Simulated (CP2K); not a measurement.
# singlet [NO2]+: a chain of runs

We compute a series of 11 runs (CAM-B3LYP/SZV-GTH, UCAM-B3LYP/DZVP-GTH, CAM-B3LYP/DZVP-GTH, UCAM-B3LYP/TZVP-GTH, CAM-B3LYP/TZVP-GTH, UCAM-B3LYP/TZV2P-GTH, CAM-B3LYP/TZV2P-GTH, UCAM-B3LYP/QZV2P-GTH, and more) of NO2. 

The results are computed with CP2K 2026.2.

**Experimental background.**

Nitrogen dioxide is a bent molecule. In the gas phase, a compiled structure gives an N–O bond length of 1.188 ± 0.005 Å and an O–N–O angle of 134.10 ± 0.25° [4].

Its compiled enthalpy of formation from the elements, for the ideal gas at 0 K, is 8.59 ± 0.2 kcal/mol [1]. At 298 K, reference works give 34.23 ± 0.5 kJ/mol [2] and 7.93 kcal/mol [3]. The second of these is about 33 kJ/mol, so the two differ by roughly 1 kJ/mol, more than the uncertainty attached to the first. The molar heat capacity of the gas at constant volume is listed as 6.9 cal/(mol K) at room temperature [8].

The first adiabatic ionisation energy is 9.586 ± 0.002 eV [6] and the electron affinity 2.273 eV [7], both compiled values. The gas-phase proton affinity is tabulated as 591.0 kJ/mol [5]. For the oxygen 1s level, a compilation of gas-phase photoelectron data gives a binding energy of 541.3 eV [11].

The permanent electric dipole moment is listed as 0.316 × 10⁻¹⁸ esu cm, and the mean polarisability volume as 30.2 × 10⁻²⁵ cm³ [9].

In the near infrared, the ν₁+3ν₃ combination band of the main isotopologue, ¹⁶O¹⁴N¹⁶O, is centred at 5984.7 cm⁻¹, a value quoted from earlier work [10]. The same band of ¹⁸O¹⁴N¹⁸O was first observed at 5854 cm⁻¹, with a Fourier-transform spectrometer coupled to an optical cavity that lengthens the absorption path [10]. That measurement was made at room temperature on a gas mixture at a total pressure of 8.2 mbar, prepared by oxygen exchange between NO₂ and H₂¹⁸O [10]. Replacing both oxygen atoms thus lowers the band centre by about 131 cm⁻¹. Because of anharmonicity, both centres lie below the corresponding sums of harmonic wavenumbers.

Sources

[1] a printed reference work, on enthalpies of formation of small gas molecules
[2] a printed reference work, on thermodynamic properties of minerals and nitrogen compounds
[3] a printed reference work, on thermochemical properties of nickel, niobium and nitrogen compounds
[4] a printed reference work, on bond lengths and angles of inorganic molecules
[5] a printed reference work, on gas-phase proton affinities and ionisation energies
[6] a printed reference work, on ionisation energies of gas-phase atoms and small molecules
[7] a printed reference work, on electron affinities and ionization of atoms and molecules
[8] a printed reference work, on kinetic theory and specific heats of gases
[9] a printed reference work, on physical properties of adsorbate gases and vapors
[10] "Experimental observation of the ν1+3ν3 combination bands of 16O14N18O and 18O14N18O in the near infrared spectral region" (2024, doi:10.1016/j.heliyon.2024.e24853)
[11] a printed reference work, on core-level binding energies from photoelectron spectroscopy

This is context; the session makes no direct comparison.

## (1) Starting point

[NO2]+ has 3 atoms, charge +1, and is taken as a singlet. SMILES of the parent species: `[O]N=O`. The coordinates come from a GFN2-xTB relaxation. That shape belongs to the parent species and isn't relaxed for this state.

Bond lengths: O1–N2 1.181 Å, N2–O3 1.181 Å. Angles: O1–N2–O3 137.9°.

## (2) Energy and gradient at CAM-B3LYP/SZV-GTH (core potential, admm exchange PBEX, admm type ADMM2) (run 1)

File qs.inp:

```
&GLOBAL
  PROJECT qs
  RUN_TYPE ENERGY_FORCE
  PRINT_LEVEL MEDIUM
&END GLOBAL

&FORCE_EVAL
  METHOD QUICKSTEP
  &DFT
    BASIS_SET_FILE_NAME GTH_BASIS_SETS
    BASIS_SET_FILE_NAME BASIS_ADMM_UZH
    POTENTIAL_FILE_NAME POTENTIAL_UZH
    CHARGE 1
    MULTIPLICITY 1
    &QS
      METHOD GPW
      EPS_DEFAULT 1.0E-10
    &END QS
    &MGRID
      CUTOFF 400
      REL_CUTOFF 50
      NGRIDS 4
    &END MGRID
    &POISSON
      PERIODIC NONE
      POISSON_SOLVER MULTIPOLE
    &END POISSON
    &SCF
      SCF_GUESS ATOMIC
      EPS_SCF 1.0E-06
      MAX_SCF 40
      &OT ON
        MINIMIZER DIIS
        PRECONDITIONER FULL_ALL
      &END OT
      &OUTER_SCF
        EPS_SCF 1.0E-06
        MAX_SCF 10
      &END OUTER_SCF
    &END SCF
    &XC
      &XC_FUNCTIONAL
        &HYB_GGA_XC_CAM_B3LYP
        &END HYB_GGA_XC_CAM_B3LYP
      &END XC_FUNCTIONAL
      &HF
        FRACTION 1.0
        &SCREENING
          EPS_SCHWARZ 1.0E-09
          SCREEN_ON_INITIAL_P F
        &END SCREENING
        &INTERACTION_POTENTIAL
          POTENTIAL_TYPE MIX_CL
          SCALE_COULOMB 0.19
          SCALE_LONGRANGE 0.46
          OMEGA 0.33
        &END INTERACTION_POTENTIAL
        &MEMORY
          MAX_MEMORY 1750
        &END MEMORY
      &END HF
    &END XC
    &AUXILIARY_DENSITY_MATRIX_METHOD
      ADMM_TYPE ADMM2
      EXCH_CORRECTION_FUNC PBEX
    &END AUXILIARY_DENSITY_MATRIX_METHOD
    &PRINT
      &MOMENTS
        PERIODIC F
        REFERENCE COM
        MAX_MOMENT 1
      &END MOMENTS
      &MO_CUBES
        NLUMO 5
        NHOMO -1
        WRITE_CUBE F
      &END MO_CUBES
      &HIRSHFELD OFF
      &END HIRSHFELD
    &END PRINT
  &END DFT
  &SUBSYS
    &CELL
      ABC [angstrom] 8.6 10.4 8.5
      PERIODIC NONE
    &END CELL
    &COORD
      O      0.201690    -1.092400    -0.004860
      N     -0.247880    -0.008390    -0.136210
      O      0.046180     1.100790     0.141070
    &END COORD
    &TOPOLOGY
      &CENTER_COORDINATES
      &END CENTER_COORDINATES
    &END TOPOLOGY
    &KIND O
      BASIS_SET ORB SZV-GTH-q6
      BASIS_SET AUX_FIT admm-tzp-q6
      POTENTIAL GTH-PBE0-q6
    &END KIND
    &KIND N
      BASIS_SET ORB SZV-GTH-q5
      BASIS_SET AUX_FIT admm-tzp-q5
      POTENTIAL GTH-PBE0-q5
    &END KIND
  &END SUBSYS
  &PRINT
    &FORCES ON
    &END FORCES
  &END PRINT
&END FORCE_EVAL
```

Command:

```console
OMP_NUM_THREADS=2 cp2k.psmp -i qs.inp > qs.out 2>&1
```

Standard output:

```text
CP2K| version string:                                       CP2K version 2026.2
[...]
 GLOBAL| Method name                                                        CP2K
[...]
 GLOBAL| Run type                                                   ENERGY_FORCE
[...]
 DFT| Spin restricted Kohn-Sham (RKS) calculation                            RKS
 DFT| Multiplicity                                                             1
[...]
 DFT| Charge                                                                   1
[...]
 FUNCTIONAL| HYB_GGA_XC_CAM_B3LYP:
[...]
 QS| Method:                                                                 GPW
[...]
 QS| Density cutoff [a.u.]:                                                200.0
[...]
 QS| Relative density cutoff [a.u.]:                                        25.0
[...]
                             - Atoms:                                          3
[...]
                             - Spherical basis functions:                     12
[...]
 Number of electrons:                                                         16
[...]
     1 OT DIIS     0.15E+00    2.2     0.52932099       -39.6213978294 -3.96E+01
[...]
    37 OT DIIS     0.15E+00    1.6     0.00000087       -40.9238250694 -5.90E-12
  *** SCF run converged in    37 steps ***
[...]
  Overlap energy of the core charge distribution:               0.00000008129447
  Self energy of the core charge distribution:               -107.15447610173027
  Core Hamiltonian energy:                                     27.05629925603725
  Hartree energy:                                              47.56811568844473
  Exchange-correlation energy:                                 -5.83558178399247
  Hartree-Fock Exchange energy:                                -2.55818220942088
  Total energy:                                               -40.92382506936716
[...]
  Dipole moment [Debye]
    X= -0.1642468E+00 Y= -0.5416351E-02 Z= -0.8931346E-01  Total=      0.1870380
[...]
 HOMO - LUMO gap [eV] :    7.626460
[...]
 ENERGY| Total FORCE_EVAL ( QS ) energy [hartree]            -40.923825069369620
 FORCES| Atomic forces [hartree/bohr]
 FORCES|   Atom     x               y               z               |f|
 FORCES|      1  9.68234768E-02 -3.50968128E-01  1.79039022E-02   3.64518809E-01
 FORCES|      2 -1.54634961E-01 -6.39132061E-03 -8.56361606E-02   1.76879542E-01
 FORCES|      3  4.87754553E-02  3.53594359E-01  6.72536486E-02   3.63223167E-01
 FORCES| Sum    -9.03602927E-03 -3.76508957E-03 -4.78609727E-04
 FORCES| Total atomic force                                       9.80075465E-03
[...]
```

It took 65 s on 2 threads of Intel Xeon Platinum 8488C (Sapphire Rapids), shared host; peak memory 0.95 GiB.

## (3) Doublet neutral NO2: energy and forces at UCAM-B3LYP/DZVP-GTH (core potential, admm exchange PBEX, admm type ADMM2) (run 2)

File job.inp:

```
&FORCE_EVAL
    METHOD QUICKSTEP
    &DFT
        BASIS_SET_FILE_NAME GTH_BASIS_SETS
        BASIS_SET_FILE_NAME BASIS_ADMM_UZH
        POTENTIAL_FILE_NAME POTENTIAL_UZH
        CHARGE 0
        MULTIPLICITY 2
        UNRESTRICTED_KOHN_SHAM T
        &QS
            METHOD GPW
            EPS_DEFAULT 1.0E-10
        &END
        &MGRID
            CUTOFF 400
            REL_CUTOFF 50
            NGRIDS 4
        &END
        &POISSON
            PERIODIC NONE
            POISSON_SOLVER MULTIPOLE
        &END
        &SCF
            SCF_GUESS ATOMIC
            EPS_SCF 1.0E-06
            MAX_SCF 50
            &OT ON
                MINIMIZER DIIS
                PRECONDITIONER FULL_SINGLE_INVERSE
            &END
            &OUTER_SCF
                EPS_SCF 1.0E-06
                MAX_SCF 8
            &END
        &END
        &XC
            &XC_FUNCTIONAL
                &HYB_GGA_XC_CAM_B3LYP
                &END
            &END
            &HF
                FRACTION 1.0
                &SCREENING
                    EPS_SCHWARZ 1.0E-09
                    SCREEN_ON_INITIAL_P F
                &END
                &INTERACTION_POTENTIAL
                    POTENTIAL_TYPE MIX_CL
                    SCALE_COULOMB 0.19
                    SCALE_LONGRANGE 0.46
                    OMEGA 0.33
                &END
                &MEMORY
                    MAX_MEMORY 1750
                &END
            &END
        &END
        &AUXILIARY_DENSITY_MATRIX_METHOD
            ADMM_TYPE ADMM2
            EXCH_CORRECTION_FUNC PBEX
        &END
        &PRINT
            &MOMENTS
                PERIODIC F
                REFERENCE COM
                MAX_MOMENT 1
            &END
            &MO_CUBES
                NLUMO 5
                NHOMO -1
                WRITE_CUBE F
            &END
            &HIRSHFELD OFF
            &END
        &END
    &END
    &SUBSYS
        &CELL
            ABC [angstrom] 8.6 10.4 8.5
            PERIODIC NONE
        &END
        &COORD
            O      0.201690    -1.092400    -0.004860
            N     -0.247880    -0.008390    -0.136210
            O      0.046180     1.100790     0.141070
        &END
        &TOPOLOGY
            &CENTER_COORDINATES
            &END
        &END
        &KIND O
            BASIS_SET ORB DZVP-GTH-q6
            BASIS_SET AUX_FIT admm-tzp-q6
            POTENTIAL GTH-PBE0-q6
        &END
        &KIND N
            BASIS_SET ORB DZVP-GTH-q5
            BASIS_SET AUX_FIT admm-tzp-q5
            POTENTIAL GTH-PBE0-q5
        &END
    &END
    &PRINT
        &FORCES ON
        &END
    &END
&END
&GLOBAL
    PROJECT_NAME job
    RUN_TYPE ENERGY_FORCE
    PRINT_LEVEL MEDIUM
&END
```

Command:

```console
OMP_NUM_THREADS=2 cp2k.psmp -i job.inp > job.out 2>&1
```

Standard output:

```text
CP2K| version string:                                       CP2K version 2026.2
[...]
 GLOBAL| Method name                                                        CP2K
[...]
 GLOBAL| Run type                                                   ENERGY_FORCE
[...]
 DFT| Spin unrestricted (spin-polarized) Kohn-Sham calculation               UKS
 DFT| Multiplicity                                                             2
[...]
 DFT| Charge                                                                   0
[...]
 FUNCTIONAL| HYB_GGA_XC_CAM_B3LYP:
[...]
 QS| Method:                                                                 GPW
[...]
 QS| Density cutoff [a.u.]:                                                200.0
[...]
 QS| Relative density cutoff [a.u.]:                                        25.0
[...]
                             - Atoms:                                          3
[...]
                             - Spherical basis functions:                     39
[...]
 Number of electrons:                                                          9
[...]
     1 OT DIIS     0.80E-01    3.4     0.10388547       -40.5273837999 -4.05E+01
[...]
    42 OT DIIS     0.80E-01    2.9     0.00000099       -41.9111487989  1.31E-10
  *** SCF run converged in    42 steps ***
[...]
  Overlap energy of the core charge distribution:               0.00000008129447
  Self energy of the core charge distribution:               -107.15447610173027
  Core Hamiltonian energy:                                     31.24074469363922
  Hartree energy:                                              43.52681887665437
  Exchange-correlation energy:                                 -6.68807795028829
  Hartree-Fock Exchange energy:                                -2.83615839842943
  Total energy:                                               -41.91114879885993
[...]
  Dipole moment [Debye]
    X= -0.2592575E+00 Y= -0.6675996E-02 Z= -0.1417313E+00  Total=      0.2955449
[...]
 HOMO - LUMO gap [eV] :    8.965451
[...]
 ENERGY| Total FORCE_EVAL ( QS ) energy [hartree]            -41.911148798520770
 FORCES| Atomic forces [hartree/bohr]
 FORCES|   Atom     x               y               z               |f|
 FORCES|      1  1.48129829E-02 -1.40431252E-02  6.77170428E-03   2.15055762E-02
 FORCES|      2 -2.70559525E-02 -1.12667021E-03 -1.44474028E-02   3.06923671E-02
 FORCES|      3  1.28892739E-02  1.54288315E-02  9.39518356E-03   2.21912527E-02
 FORCES| Sum     6.46304252E-04  2.59036131E-04  1.71948502E-03
 FORCES| Total atomic force                                       1.85511122E-03
[...]
```

Run time: 2.2 min. Hardware: 2 threads of Intel Xeon Platinum 8488C (Sapphire Rapids), shared host; peak memory 1.2 GiB.

Runs 3 to 5 aren't shown in full; the table further down has their settings and results.

## (4) Doublet neutral NO2: energy and gradient at UCAM-B3LYP/TZV2P-GTH (core potential, admm exchange PBEX, admm type ADMM2) (run 6)

File calc.inp:

```
&GLOBAL
 PROJECT_NAME calc
 RUN_TYPE ENERGY_FORCE
 PRINT_LEVEL MEDIUM
&END GLOBAL

&FORCE_EVAL
 METHOD Quickstep
 &DFT
  BASIS_SET_FILE_NAME GTH_BASIS_SETS
  BASIS_SET_FILE_NAME BASIS_ADMM_UZH
  POTENTIAL_FILE_NAME POTENTIAL_UZH
  MULTIPLICITY 2
  UKS T
  &QS
   METHOD GPW
   EPS_DEFAULT 1.0E-10
  &END QS
  &MGRID
   CUTOFF 400
   REL_CUTOFF 50
   NGRIDS 4
  &END MGRID
  &POISSON
   PERIODIC NONE
   POISSON_SOLVER MULTIPOLE
  &END POISSON
  &SCF
   SCF_GUESS ATOMIC
   EPS_SCF 1.0E-06
   MAX_SCF 50
   &OT
    MINIMIZER DIIS
    PRECONDITIONER FULL_SINGLE_INVERSE
   &END OT
   &OUTER_SCF
    EPS_SCF 1.0E-06
    MAX_SCF 8
   &END OUTER_SCF
  &END SCF
  &XC
   &XC_FUNCTIONAL
    &HYB_GGA_XC_CAM_B3LYP
    &END HYB_GGA_XC_CAM_B3LYP
   &END XC_FUNCTIONAL
   &HF
    FRACTION 1.0
    &SCREENING
     EPS_SCHWARZ 1.0E-09
    &END SCREENING
    &INTERACTION_POTENTIAL
     POTENTIAL_TYPE MIX_CL
     SCALE_COULOMB 0.19
     SCALE_LONGRANGE 0.46
     OMEGA 0.33
    &END INTERACTION_POTENTIAL
    &MEMORY
     MAX_MEMORY 1750
    &END MEMORY
   &END HF
  &END XC
  &AUXILIARY_DENSITY_MATRIX_METHOD
   ADMM_TYPE ADMM2
   EXCH_CORRECTION_FUNC PBEX
  &END AUXILIARY_DENSITY_MATRIX_METHOD
  &PRINT
   &MOMENTS
    PERIODIC F
    REFERENCE COM
    MAX_MOMENT 1
   &END MOMENTS
   &MO_CUBES
    NLUMO 5
    NHOMO -1
    WRITE_CUBE F
   &END MO_CUBES
   &HIRSHFELD OFF
   &END HIRSHFELD
  &END PRINT
 &END DFT
 &SUBSYS
  &CELL
   ABC 8.6 10.4 8.5
   PERIODIC NONE
  &END CELL
  &COORD
   O      0.201690    -1.092400    -0.004860
   N     -0.247880    -0.008390    -0.136210
   O      0.046180     1.100790     0.141070
  &END COORD
  &TOPOLOGY
   &CENTER_COORDINATES
   &END CENTER_COORDINATES
  &END TOPOLOGY
  &KIND O
   BASIS_SET ORB TZV2P-GTH-q6
   BASIS_SET AUX_FIT admm-tzp-q6
   POTENTIAL GTH-PBE0-q6
  &END KIND
  &KIND N
   BASIS_SET ORB TZV2P-GTH-q5
   BASIS_SET AUX_FIT admm-tzp-q5
   POTENTIAL GTH-PBE0-q5
  &END KIND
 &END SUBSYS
 &PRINT
  &FORCES ON
  &END FORCES
 &END PRINT
&END FORCE_EVAL
```

Command:

```console
OMP_NUM_THREADS=2 cp2k.psmp -i calc.inp -o calc.out
```

Standard output:

```text
CP2K| version string:                                       CP2K version 2026.2
[...]
 GLOBAL| Method name                                                        CP2K
[...]
 GLOBAL| Run type                                                   ENERGY_FORCE
[...]
 DFT| Spin unrestricted (spin-polarized) Kohn-Sham calculation               UKS
 DFT| Multiplicity                                                             2
[...]
 DFT| Charge                                                                   0
[...]
 FUNCTIONAL| HYB_GGA_XC_CAM_B3LYP:
[...]
 QS| Method:                                                                 GPW
[...]
 QS| Density cutoff [a.u.]:                                                200.0
[...]
 QS| Relative density cutoff [a.u.]:                                        25.0
[...]
                             - Atoms:                                          3
[...]
                             - Spherical basis functions:                     66
[...]
 Number of electrons:                                                          9
[...]
     1 OT DIIS     0.80E-01    3.5     0.10111684       -40.1554443126 -4.02E+01
[...]
     6 OT DIIS     0.80E-01    3.1     0.00000087       -41.9413354664 -7.84E-10
  *** SCF run converged in     6 steps ***
[...]
  Overlap energy of the core charge distribution:               0.00000008129447
  Self energy of the core charge distribution:               -107.15447610173027
  Core Hamiltonian energy:                                     31.43094138504886
  Hartree energy:                                              43.31630100439011
  Exchange-correlation energy:                                 -6.70777284476077
  Hartree-Fock Exchange energy:                                -2.82632899062262
  Total energy:                                               -41.94133546638020
[...]
  Dipole moment [Debye]
    X= -0.3051970E+00 Y= -0.7753019E-02 Z= -0.1682537E+00  Total=      0.3485895
[...]
 HOMO - LUMO gap [eV] :    8.910194
[...]
 ENERGY| Total FORCE_EVAL ( QS ) energy [hartree]            -41.941335466414323
 FORCES| Atomic forces [hartree/bohr]
 FORCES|   Atom     x               y               z               |f|
 FORCES|      1  4.39854267E-03  9.29778134E-03  3.44604913E-03   1.08476343E-02
 FORCES|      2 -1.06670948E-02 -6.91040496E-04 -5.21465377E-03   1.18935723E-02
 FORCES|      3  5.62263159E-03 -7.11526245E-03  2.65084279E-03   9.44816983E-03
 FORCES| Sum    -6.45920520E-04  1.49147840E-03  8.82238143E-04
 FORCES| Total atomic force                                       1.84934185E-03
[...]
```

It took 3.1 min on 2 threads of Intel Xeon Platinum 8488C (Sapphire Rapids), shared host; peak memory 1.2 GiB.

Runs 7 to 10 aren't shown in full; the table further down has their settings and results.

[end of part 1 of 2]
